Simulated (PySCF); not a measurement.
# HBr: NMR shieldings

Wanted: NMR shieldings for HBr (`Br`).

Computed with PySCF 2.14.0 and routines of our own; the level stands in each step. Atoms count from 0.

**What is known from experiment.**

Compiled equilibrium bond lengths of gaseous HBr are 0.1414 nm from spectroscopy [12] and 1.4145 Å from microwave spectroscopy [14]; a bond length of 1.41 Å is also tabulated [13]. Rotational constants were obtained from infrared line positions of the gas in an absorption cell, with a grating spectrometer that fully separated the lines of the two bromine isotopes [8]. For H⁷⁹Br, B₀ is 8.3516 ± 0.0001 cm⁻¹ and B₁ is 8.1190 ± 0.0001 cm⁻¹; for H⁸¹Br they are 8.3490 ± 0.0002 and 8.1165 ± 0.0002 cm⁻¹ [8]. The derived equilibrium constant of H⁷⁹Br, Bₑ = 8.4678 ± 0.0001 cm⁻¹ [8], is the one that corresponds to a calculated minimum-energy geometry. A compiled B of 8.46 cm⁻¹ [7] lies close to this equilibrium constant and well above B₀. The same infrared study places the fundamental of H⁷⁹Br at 2558.939 ± 0.001 cm⁻¹, and the first overtone at 5027.378 cm⁻¹ for H⁷⁹Br and 5026.636 cm⁻¹ for H⁸¹Br [8]. It also quotes a third overtone of H⁷⁹Br at 9694.495 cm⁻¹ from earlier photographic work [8]. Anharmonic analysis of the band centres gives a harmonic frequency ωₑ of 2649.855 cm⁻¹ for H⁷⁹Br [8]. Anharmonicity thus lowers the fundamental by about 91 cm⁻¹, and a harmonic calculation belongs beside ωₑ. Of the compiled stretching frequencies, 2558 cm⁻¹ for the vapour [18] matches the fundamental and 2650 cm⁻¹ [12] the harmonic value.

The compiled dissociation energies are 87.5 kcal/mol at 298 K [1], 87 kcal/mol [3] and 362 kJ/mol [2], which agree to within about 4 kJ/mol. A static well depth computed without spin-orbit coupling lies higher than the dissociation energy at absolute zero for two reasons: the zero-point energy of the molecule takes away about 16 kJ/mol, and the spin-orbit stabilisation of the free bromine atom about 15 kJ/mol more. At 298 K, thermal enthalpy restores about 4 kJ/mol. The enthalpy of formation of the gas from the elements is compiled as −36.2 kJ/mol [4, 5] and as −8.66 kcal/mol [6], the same value in different units; at 298 K the reference state of bromine is the liquid, so a calculation that starts from gaseous Br₂ must also include its vaporisation. The permanent dipole moment is compiled as 2.74 × 10⁻³⁰ C m [9], 0.82 D [10] and 0.827 D [11], which agree to about one per cent. Mean polarisability volumes are 3.49 Å³ from molar refraction [16], 3.58 × 10⁻²⁴ cm³ in an older compilation [15] and 3.61 × 10⁻²⁴ cm³ [17]; 1 Å³ equals 10⁻²⁴ cm³, so these values span 0.12 Å³. For the deuterated molecule DBr, the magnitude of the ⁷⁹Br nuclear quadrupole coupling is compiled as 533 MHz [19]. Comparison with a computed electric field gradient also requires the quadrupole moment of the ⁷⁹Br nucleus.

Sources

[1] a printed reference work, on bond dissociation energies of gaseous molecules
[2] a printed reference work, on chemical bonds, bond energies and intermolecular forces
[3] a printed reference work, on electronegativity, bond polarity and oxidation numbers
[4] a printed reference work, on thermochemical and physical properties of inorganic compounds
[5] a printed reference work, on standard thermodynamic data of elements and compounds
[6] a printed reference work, on heats and free energies of formation of compounds
[7] a printed reference work, on rotational energy levels and spectroscopy of linear molecules
[8] "Infrared Spectrum of Hydrobromic Aid" (1960, doi:10.6028/jres.064A.039)
[9] a printed reference work, on preparation and properties of halogens and hydrogen halides
[10] a printed reference work, on bond lengths and dipole moments of small molecules
[11] a printed reference work, on permittivity and dipole moments of gases
[12] a printed reference work, on molecular spectroscopy data for small molecules
[13] a printed reference work, on bond energies and bond lengths of simple molecules
[14] a printed reference work, on bond lengths and angles of gas-phase inorganic molecules
[15] a printed reference work, on heats of formation and intermolecular forces of molecules
[16] a printed reference work, on dipole moments and polarizabilities of small molecules
[17] a printed reference work, on molecular dipole moments, polarizabilities and electron affinities
[18] a printed reference work, on XH stretching frequencies of simple hydrides
[19] a printed reference work, on nuclear quadrupole coupling in diatomic halides

This is context; the session makes no direct comparison.

### Step 1. The starting structure

2 atoms, charge 0, multiplicity 1; geometry from: GFN2-xTB.

### Step 2. Geometry optimisation at PBE0-D3(BJ)/def2-SVP

What the job is given:

```
{"job": {"xc": "PBE0", "basis": "def2-SVP", "d3": "d3bj", "grid": 1, "maxiter": 30, "shake": 0.01, "kind": "geom"}, "charge": 0, "multiplicity": 1}
Br     0.722500    -0.028300     0.001160
H     -0.705010    -0.000520    -0.013280
```

The run is started by

```
$ OMP_NUM_THREADS=1 python heavy_run.py task.json out
```

The driver reads the jobs from task.json and runs them one after another.

Log:

```text
step   0  E = -2574.14484634  max force = 0.002921
step   1  E = -2574.14486057  max force = 0.000929
step   2  E = -2574.14486218  max force = 0.000016
optimisation converged
```

It took 1 s on 1 thread of Arm Neoverse V2, shared host; peak memory 0.31 GiB.

The steps of the relaxation:

```csv
step,energy from step 0 (eV),largest force component (eV/Å)
0,0.0000,0.1502
1,-0.0004,0.0478
2,-0.0004,0.0008
```

The bond:

```csv
bond,before (Å),after (Å),change (Å)
Br0–H1,1.428,1.422,-0.006
```

The final coordinates are the input of the step that follows.

```csv
at the end point,value
point group (found at 0.08 Å tolerance),Cinfv
"rotational constants (GHz, main isotopes)","251.1, 251.1"
dipole moment (D),1.08
```

### Step 3. NMR shieldings: PBE/pcJ-1 Br:dyall-v2z (PBE), spin–orbit

What the job is given:

```
{"job": {"kind": "hnmr", "xc": "PBE", "basis": {"default": "pcJ-1", "Br": "dyall-v2z"}, "rel": "so"}, "charge": 0, "multiplicity": 1}
Br     0.719639    -0.028146     0.001078
H     -0.702149    -0.000674    -0.013198
```

Method: PBE/pcJ-1 Br:dyall-v2z GIAO NMR shielding, X2C with spin-orbit coupling, screened-nuclear two-electron part, Gaussian nuclei, gas phase.

Log:

```text
spin-free SCF
coarse grid: 9808 points
cycle   1  E = -2606.5520212541  dE = -9.720e-02  |g| = 2.893e-01  |ddm| = 9.721e-01
cycle   2  E = -2606.5507651257  dE =  1.256e-03  |g| = 1.703e-01  |ddm| = 4.178e-01
cycle   3  E = -2606.5576630894  dE = -6.898e-03  |g| = 1.109e-01  |ddm| = 3.158e-01
cycle   4  E = -2606.5602892331  dE = -2.626e-03  |g| = 2.586e-02  |ddm| = 9.371e-02
cycle   5  E = -2606.5603215671  dE = -3.233e-05  |g| = 1.872e-03  |ddm| = 9.342e-03
cycle   6  E = -2606.5603222450  dE = -6.778e-07  |g| = 7.945e-04  |ddm| = 2.174e-03
final grid: 18448 points
cycle   7  E = -2606.5605202419  dE = -1.020e-07  |g| = 1.395e-03  |ddm| = 1.076e-03
cycle   8  E = -2606.5605202267  dE =  1.525e-08  |g| = 1.204e-03  |ddm| = 1.042e-03
cycle   9  E = -2606.5605203291  dE = -1.024e-07  |g| = 2.146e-04  |ddm| = 5.812e-04
cycle  10  E = -2606.5605203311  dE = -2.016e-09  |g| = 2.536e-05  |ddm| = 4.545e-05
converged SCF energy = -2606.5605203311
two-component SCF
cycle   1  E = -2606.4936062197  dE = -2.606e+03  |FDS-SDF| = 2.196e+01
cycle   2  E = -2606.6387479489  dE = -1.451e-01  |FDS-SDF| = 7.910e-03
cycle   3  E = -2606.6387480344  dE = -8.550e-08  |FDS-SDF| = 2.622e-03
cycle   4  E = -2606.6387481433  dE = -1.089e-07  |FDS-SDF| = 1.573e-03
cycle   5  E = -2606.6387482370  dE = -9.368e-08  |FDS-SDF| = 6.943e-05
cycle   6  E = -2606.6387482373  dE = -3.265e-10  |FDS-SDF| = 3.234e-05
converged, E = -2606.6387482373

Field gradients (au) and densities at the nuclei (bohr^-3)
atom        Vxx        Vyy        Vzz        centre      nuclear mean
  0 Br    -4.0058    -4.0058     8.0115      40851.808      40791.875
  1 H     -0.1144    -0.1144     0.2288          0.397          0.397
without picture change
  0 Br                           8.2778                     66306.284

Core orbital energies (eV)
atom   shell        mean    spread
  0 Br 1s       -13300.970   0.000
  0 Br 2s        -1730.216   0.000
  0 Br 3s         -236.888   0.000
  0 Br 4s          -20.320   0.000
  0 Br 2p1/2     -1557.670   0.000
  0 Br 2p3/2     -1510.656   0.083
  0 Br 3p1/2      -176.990   0.000
  0 Br 3p3/2      -170.181   0.263
  0 Br 3d3/2       -66.380   0.270
  0 Br 3d5/2       -65.319   0.365

Shielding tensors (ppm)
atom      isotropic    diamagn.    paramagn.     s11        s22        s33       span
  0 Br     2857.73     2985.90     -128.17    2591.90    2591.90    3389.41     797.51
  1 H        36.47       28.54        7.93      30.74      30.74      47.94      17.20
```

Run time: 2.3 s. Hardware: 1 thread of Arm Neoverse V2, shared host; peak memory 0.45 GiB.

From this job:

```csv
quantity,value
energy from spin-orbit coupling,-0.0782 Eh
```

### Step 4. NMR shieldings: KT2/pcJ-1 Br:dyall-v2z (KT2), spin–orbit

What the job is given:

```
{"job": {"kind": "hnmr", "xc": "KT2", "basis": {"default": "pcJ-1", "Br": "dyall-v2z"}, "rel": "so"}, "charge": 0, "multiplicity": 1}
Br     0.719639    -0.028146     0.001078
H     -0.702149    -0.000674    -0.013198
```

With the program's defaults for keys left out, this is: KT2/pcJ-1 Br:dyall-v2z GIAO NMR shielding, X2C with spin-orbit coupling, screened-nuclear two-electron part, Gaussian nuclei, gas phase.

Log:

```text
spin-free SCF
coarse grid: 9808 points
cycle   1  E = -2617.0228696304  dE = -7.835e-02  |g| = 1.111e+00  |ddm| = 9.854e-01
cycle   2  E = -2617.0124889843  dE =  1.038e-02  |g| = 6.534e-01  |ddm| = 5.723e-01
cycle   3  E = -2617.0320421416  dE = -1.955e-02  |g| = 3.450e-01  |ddm| = 4.944e-01
cycle   4  E = -2617.0404965612  dE = -8.454e-03  |g| = 1.459e-02  |ddm| = 1.793e-01
cycle   5  E = -2617.0405476812  dE = -5.112e-05  |g| = 4.587e-03  |ddm| = 1.661e-02
cycle   6  E = -2617.0405533701  dE = -5.689e-06  |g| = 8.256e-04  |ddm| = 4.972e-03
final grid: 18448 points
cycle   7  E = -2617.0404252244  dE = -3.142e-06  |g| = 4.049e-02  |ddm| = 2.247e-03
cycle   8  E = -2617.0404250302  dE =  1.941e-07  |g| = 2.071e-03  |ddm| = 2.659e-03
cycle   9  E = -2617.0404245928  dE =  4.374e-07  |g| = 2.670e-03  |ddm| = 3.390e-03
cycle  10  E = -2617.0404255283  dE = -9.355e-07  |g| = 9.127e-05  |ddm| = 1.814e-03
cycle  11  E = -2617.0404255309  dE = -2.616e-09  |g| = 3.046e-06  |ddm| = 1.204e-04
converged SCF energy = -2617.0404255309
two-component SCF
cycle   1  E = -2616.9732155512  dE = -2.617e+03  |FDS-SDF| = 2.202e+01
cycle   2  E = -2617.1186711912  dE = -1.455e-01  |FDS-SDF| = 8.091e-03
cycle   3  E = -2617.1186712850  dE = -9.383e-08  |FDS-SDF| = 2.491e-03
cycle   4  E = -2617.1186713813  dE = -9.630e-08  |FDS-SDF| = 1.506e-03
cycle   5  E = -2617.1186714692  dE = -8.788e-08  |FDS-SDF| = 7.016e-05
cycle   6  E = -2617.1186714695  dE = -3.174e-10  |FDS-SDF| = 3.117e-05
converged, E = -2617.1186714695

Field gradients (au) and densities at the nuclei (bohr^-3)
atom        Vxx        Vyy        Vzz        centre      nuclear mean
  0 Br    -3.9288    -3.9288     7.8575      41422.802      41357.777
  1 H     -0.1138    -0.1138     0.2277          0.409          0.409
without picture change
  0 Br                           8.1202                     67350.747

Core orbital energies (eV)
atom   shell        mean    spread
  0 Br 1s       -13348.406   0.000
  0 Br 2s        -1739.865   0.000
  0 Br 3s         -240.256   0.000
  0 Br 4s          -20.410   0.000
  0 Br 2p1/2     -1565.022   0.000
  0 Br 2p3/2     -1517.823   0.074
  0 Br 3p1/2      -179.471   0.000
  0 Br 3p3/2      -172.641   0.256
  0 Br 3d3/2       -67.932   0.261
  0 Br 3d5/2       -66.861   0.351

Shielding tensors (ppm)
atom      isotropic    diamagn.    paramagn.     s11        s22        s33       span
  0 Br     2888.08     2992.67     -104.59    2631.29    2631.29    3401.65     770.35
  1 H        36.86       28.60        8.26      31.30      31.30      47.98      16.68
```

It took 2.3 s on 1 thread of Arm Neoverse V2, shared host; peak memory 0.45 GiB.

From this job:

```csv
quantity,value
energy from spin-orbit coupling,-0.0782 Eh
```

### Step 5. NMR shieldings: B3LYP/pcJ-1 Br:dyall-v2z (B3LYP), spin–orbit

What the job is given:

```
{"job": {"kind": "hnmr", "xc": "B3LYP", "basis": {"default": "pcJ-1", "Br": "dyall-v2z"}, "rel": "so"}, "charge": 0, "multiplicity": 1}
Br     0.719639    -0.028146     0.001078
H     -0.702149    -0.000674    -0.013198
```

With the program's defaults for keys left out, this is: B3LYP/pcJ-1 Br:dyall-v2z GIAO NMR shielding, X2C with spin-orbit coupling, screened-nuclear two-electron part, Gaussian nuclei, gas phase.

Log:

```text
spin-free SCF
coarse grid: 9808 points
cycle   1  E = -2606.9416555824  dE = -1.087e-01  |g| = 1.926e-01  |ddm| = 9.517e-01
cycle   2  E = -2606.9442223604  dE = -2.567e-03  |g| = 1.522e-01  |ddm| = 3.868e-01
cycle   3  E = -2606.9510740100  dE = -6.852e-03  |g| = 5.087e-02  |ddm| = 1.995e-01
cycle   4  E = -2606.9512483135  dE = -1.743e-04  |g| = 9.642e-03  |ddm| = 1.751e-02
cycle   5  E = -2606.9512562298  dE = -7.916e-06  |g| = 1.252e-03  |ddm| = 5.172e-03
final grid: 18448 points
cycle   6  E = -2606.9513560246  dE = -1.374e-07  |g| = 1.199e-03  |ddm| = 1.779e-03
cycle   7  E = -2606.9513560632  dE = -3.864e-08  |g| = 1.328e-03  |ddm| = 1.366e-03
cycle   8  E = -2606.9513561818  dE = -1.186e-07  |g| = 8.761e-05  |ddm| = 5.315e-04
cycle   9  E = -2606.9513561834  dE = -1.577e-09  |g| = 8.255e-06  |ddm| = 7.972e-05
converged SCF energy = -2606.9513561834
two-component SCF
cycle   1  E = -2606.8844745627  dE = -2.607e+03  |FDS-SDF| = 2.195e+01
cycle   2  E = -2607.0294635280  dE = -1.450e-01  |FDS-SDF| = 7.781e-02
cycle   3  E = -2607.0295495691  dE = -8.604e-05  |FDS-SDF| = 3.023e-03
cycle   4  E = -2607.0295532371  dE = -3.668e-06  |FDS-SDF| = 1.880e-03
cycle   5  E = -2607.0295535782  dE = -3.411e-07  |FDS-SDF| = 5.177e-04
cycle   6  E = -2607.0295536983  dE = -1.201e-07  |FDS-SDF| = 6.955e-05
cycle   7  E = -2607.0295537007  dE = -2.357e-09  |FDS-SDF| = 2.097e-05
converged, E = -2607.0295537007

Field gradients (au) and densities at the nuclei (bohr^-3)
atom        Vxx        Vyy        Vzz        centre      nuclear mean
  0 Br    -4.1050    -4.1050     8.2100      40821.442      40761.496
  1 H     -0.1140    -0.1140     0.2280          0.401          0.401
without picture change
  0 Br                           8.4843                     66250.413

Core orbital energies (eV)
atom   shell        mean    spread
  0 Br 1s       -13352.957   0.000
  0 Br 2s        -1749.519   0.000
  0 Br 3s         -244.845   0.000
  0 Br 4s          -22.230   0.000
  0 Br 2p1/2     -1574.301   0.000
  0 Br 2p3/2     -1526.998   0.072
  0 Br 3p1/2      -183.658   0.000
  0 Br 3p3/2      -176.733   0.243
  0 Br 3d3/2       -70.539   0.268
  0 Br 3d5/2       -69.452   0.361

Shielding tensors (ppm)
atom      isotropic    diamagn.    paramagn.     s11        s22        s33       span
  0 Br     2853.14     2986.05     -132.91    2585.41    2585.41    3388.59     803.18
  1 H        36.89       28.70        8.19      31.37      31.37      47.94      16.57
```

Wall time 5.6 s (1 thread of Arm Neoverse V2, shared host); peak memory 0.52 GiB.

From this job:

```csv
quantity,value
energy from spin-orbit coupling,-0.0782 Eh
```

### Step 6. NMR shieldings: BHandHLYP/pcJ-1 Br:dyall-v2z (BHandHLYP), spin–orbit

What the job is given:

```
{"job": {"kind": "hnmr", "xc": "BHandHLYP", "basis": {"default": "pcJ-1", "Br": "dyall-v2z"}, "rel": "so"}, "charge": 0, "multiplicity": 1}
Br     0.719639    -0.028146     0.001078
H     -0.702149    -0.000674    -0.013198
```

Method: BHandHLYP/pcJ-1 Br:dyall-v2z GIAO NMR shielding, X2C with spin-orbit coupling, screened-nuclear two-electron part, Gaussian nuclei, gas phase.

Log:

```text
spin-free SCF
coarse grid: 9808 points
cycle   1  E = -2606.8680474769  dE = -1.240e-01  |g| = 1.963e-01  |ddm| = 9.170e-01
cycle   2  E = -2606.8764141289  dE = -8.367e-03  |g| = 1.217e-01  |ddm| = 3.289e-01
cycle   3  E = -2606.8799709419  dE = -3.557e-03  |g| = 3.413e-02  |ddm| = 1.265e-01
cycle   4  E = -2606.8800187523  dE = -4.781e-05  |g| = 7.782e-03  |ddm| = 7.522e-03
cycle   5  E = -2606.8800244625  dE = -5.710e-06  |g| = 6.948e-04  |ddm| = 3.989e-03
final grid: 18448 points
cycle   6  E = -2606.8800925533  dE = -1.483e-07  |g| = 4.394e-04  |ddm| = 8.458e-04
cycle   7  E = -2606.8800925646  dE = -1.136e-08  |g| = 3.960e-04  |ddm| = 3.750e-04
cycle   8  E = -2606.8800925718  dE = -7.164e-09  |g| = 2.277e-05  |ddm| = 1.140e-04
converged SCF energy = -2606.8800925718
two-component SCF
cycle   1  E = -2606.8133342553  dE = -2.607e+03  |FDS-SDF| = 2.192e+01
cycle   2  E = -2606.9576267128  dE = -1.443e-01  |FDS-SDF| = 1.883e-01
cycle   3  E = -2606.9579698550  dE = -3.431e-04  |FDS-SDF| = 1.015e-02
cycle   4  E = -2606.9579957453  dE = -2.589e-05  |FDS-SDF| = 2.533e-03
cycle   5  E = -2606.9580018119  dE = -6.067e-06  |FDS-SDF| = 1.382e-03
cycle   6  E = -2606.9580028758  dE = -1.064e-06  |FDS-SDF| = 5.250e-04
cycle   7  E = -2606.9580031667  dE = -2.909e-07  |FDS-SDF| = 3.969e-05
cycle   8  E = -2606.9580031678  dE = -1.060e-09  |FDS-SDF| = 6.681e-06
converged, E = -2606.9580031678

Field gradients (au) and densities at the nuclei (bohr^-3)
atom        Vxx        Vyy        Vzz        centre      nuclear mean
  0 Br    -4.0905    -4.0905     8.1811      40794.362      40734.636
  1 H     -0.1136    -0.1136     0.2273          0.390          0.390
without picture change
  0 Br                           8.4562                     66196.417

Core orbital energies (eV)
atom   shell        mean    spread
  0 Br 1s       -13430.745   0.000
  0 Br 2s        -1778.189   0.000
  0 Br 3s         -257.041   0.000
  0 Br 4s          -24.469   0.000
  0 Br 2p1/2     -1598.170   0.000
  0 Br 2p3/2     -1550.462   0.054
  0 Br 3p1/2      -193.629   0.000
  0 Br 3p3/2      -186.547   0.209
  0 Br 3d3/2       -76.496   0.263
  0 Br 3d5/2       -75.372   0.353

Shielding tensors (ppm)
atom      isotropic    diamagn.    paramagn.     s11        s22        s33       span
  0 Br     2893.64     2986.29      -92.65    2644.42    2644.42    3392.10     747.68
  1 H        36.44       28.53        7.91      30.75      30.75      47.80      17.05
```

It took 5.6 s on 1 thread of Arm Neoverse V2, shared host; peak memory 0.51 GiB.

From this job:

```csv
quantity,value
energy from spin-orbit coupling,-0.0779 Eh
```

### Step 7. Shieldings side by side

```csv
run,Br0,H1,time
"step 3, PBE/pcJ-1 Br:dyall-v2z (PBE), spin–orbit",2857.7,36.5,2.3 s
"step 4, KT2/pcJ-1 Br:dyall-v2z (KT2), spin–orbit",2888.1,36.9,2.3 s
"step 5, B3LYP/pcJ-1 Br:dyall-v2z (B3LYP), spin–orbit",2853.1,36.9,5.6 s
"step 6, BHandHLYP/pcJ-1 Br:dyall-v2z (BHandHLYP), spin–orbit",2893.6,36.4,5.6 s
```

### Step 8. Outcome

```
                                                                                      quantity                    value
                                                                                   point group                    Cinfv
                                                          rotational constants (main isotopes)       251.11, 251.11 GHz
            energy from spin-orbit coupling (step 3, PBE/pcJ-1 Br:dyall-v2z (PBE), spin–orbit)               -0.0782 Eh
                                 shieldings (step 3, PBE/pcJ-1 Br:dyall-v2z (PBE), spin–orbit)  Br0 2857.7, H1 36.5 ppm
            energy from spin-orbit coupling (step 4, KT2/pcJ-1 Br:dyall-v2z (KT2), spin–orbit)               -0.0782 Eh
                                 shieldings (step 4, KT2/pcJ-1 Br:dyall-v2z (KT2), spin–orbit)  Br0 2888.1, H1 36.9 ppm
        energy from spin-orbit coupling (step 5, B3LYP/pcJ-1 Br:dyall-v2z (B3LYP), spin–orbit)               -0.0782 Eh
                             shieldings (step 5, B3LYP/pcJ-1 Br:dyall-v2z (B3LYP), spin–orbit)  Br0 2853.1, H1 36.9 ppm
energy from spin-orbit coupling (step 6, BHandHLYP/pcJ-1 Br:dyall-v2z (BHandHLYP), spin–orbit)               -0.0779 Eh
                     shieldings (step 6, BHandHLYP/pcJ-1 Br:dyall-v2z (BHandHLYP), spin–orbit)  Br0 2893.6, H1 36.4 ppm
```

With PBE0/def2-SVP, its start was all but relaxed already: 2 steps gained 0.4 meV. In step 3, Br0 has the widest tensor, 798 ppm. Br0 moves most between the runs, by 41 ppm; the labels say what changes from run to run.
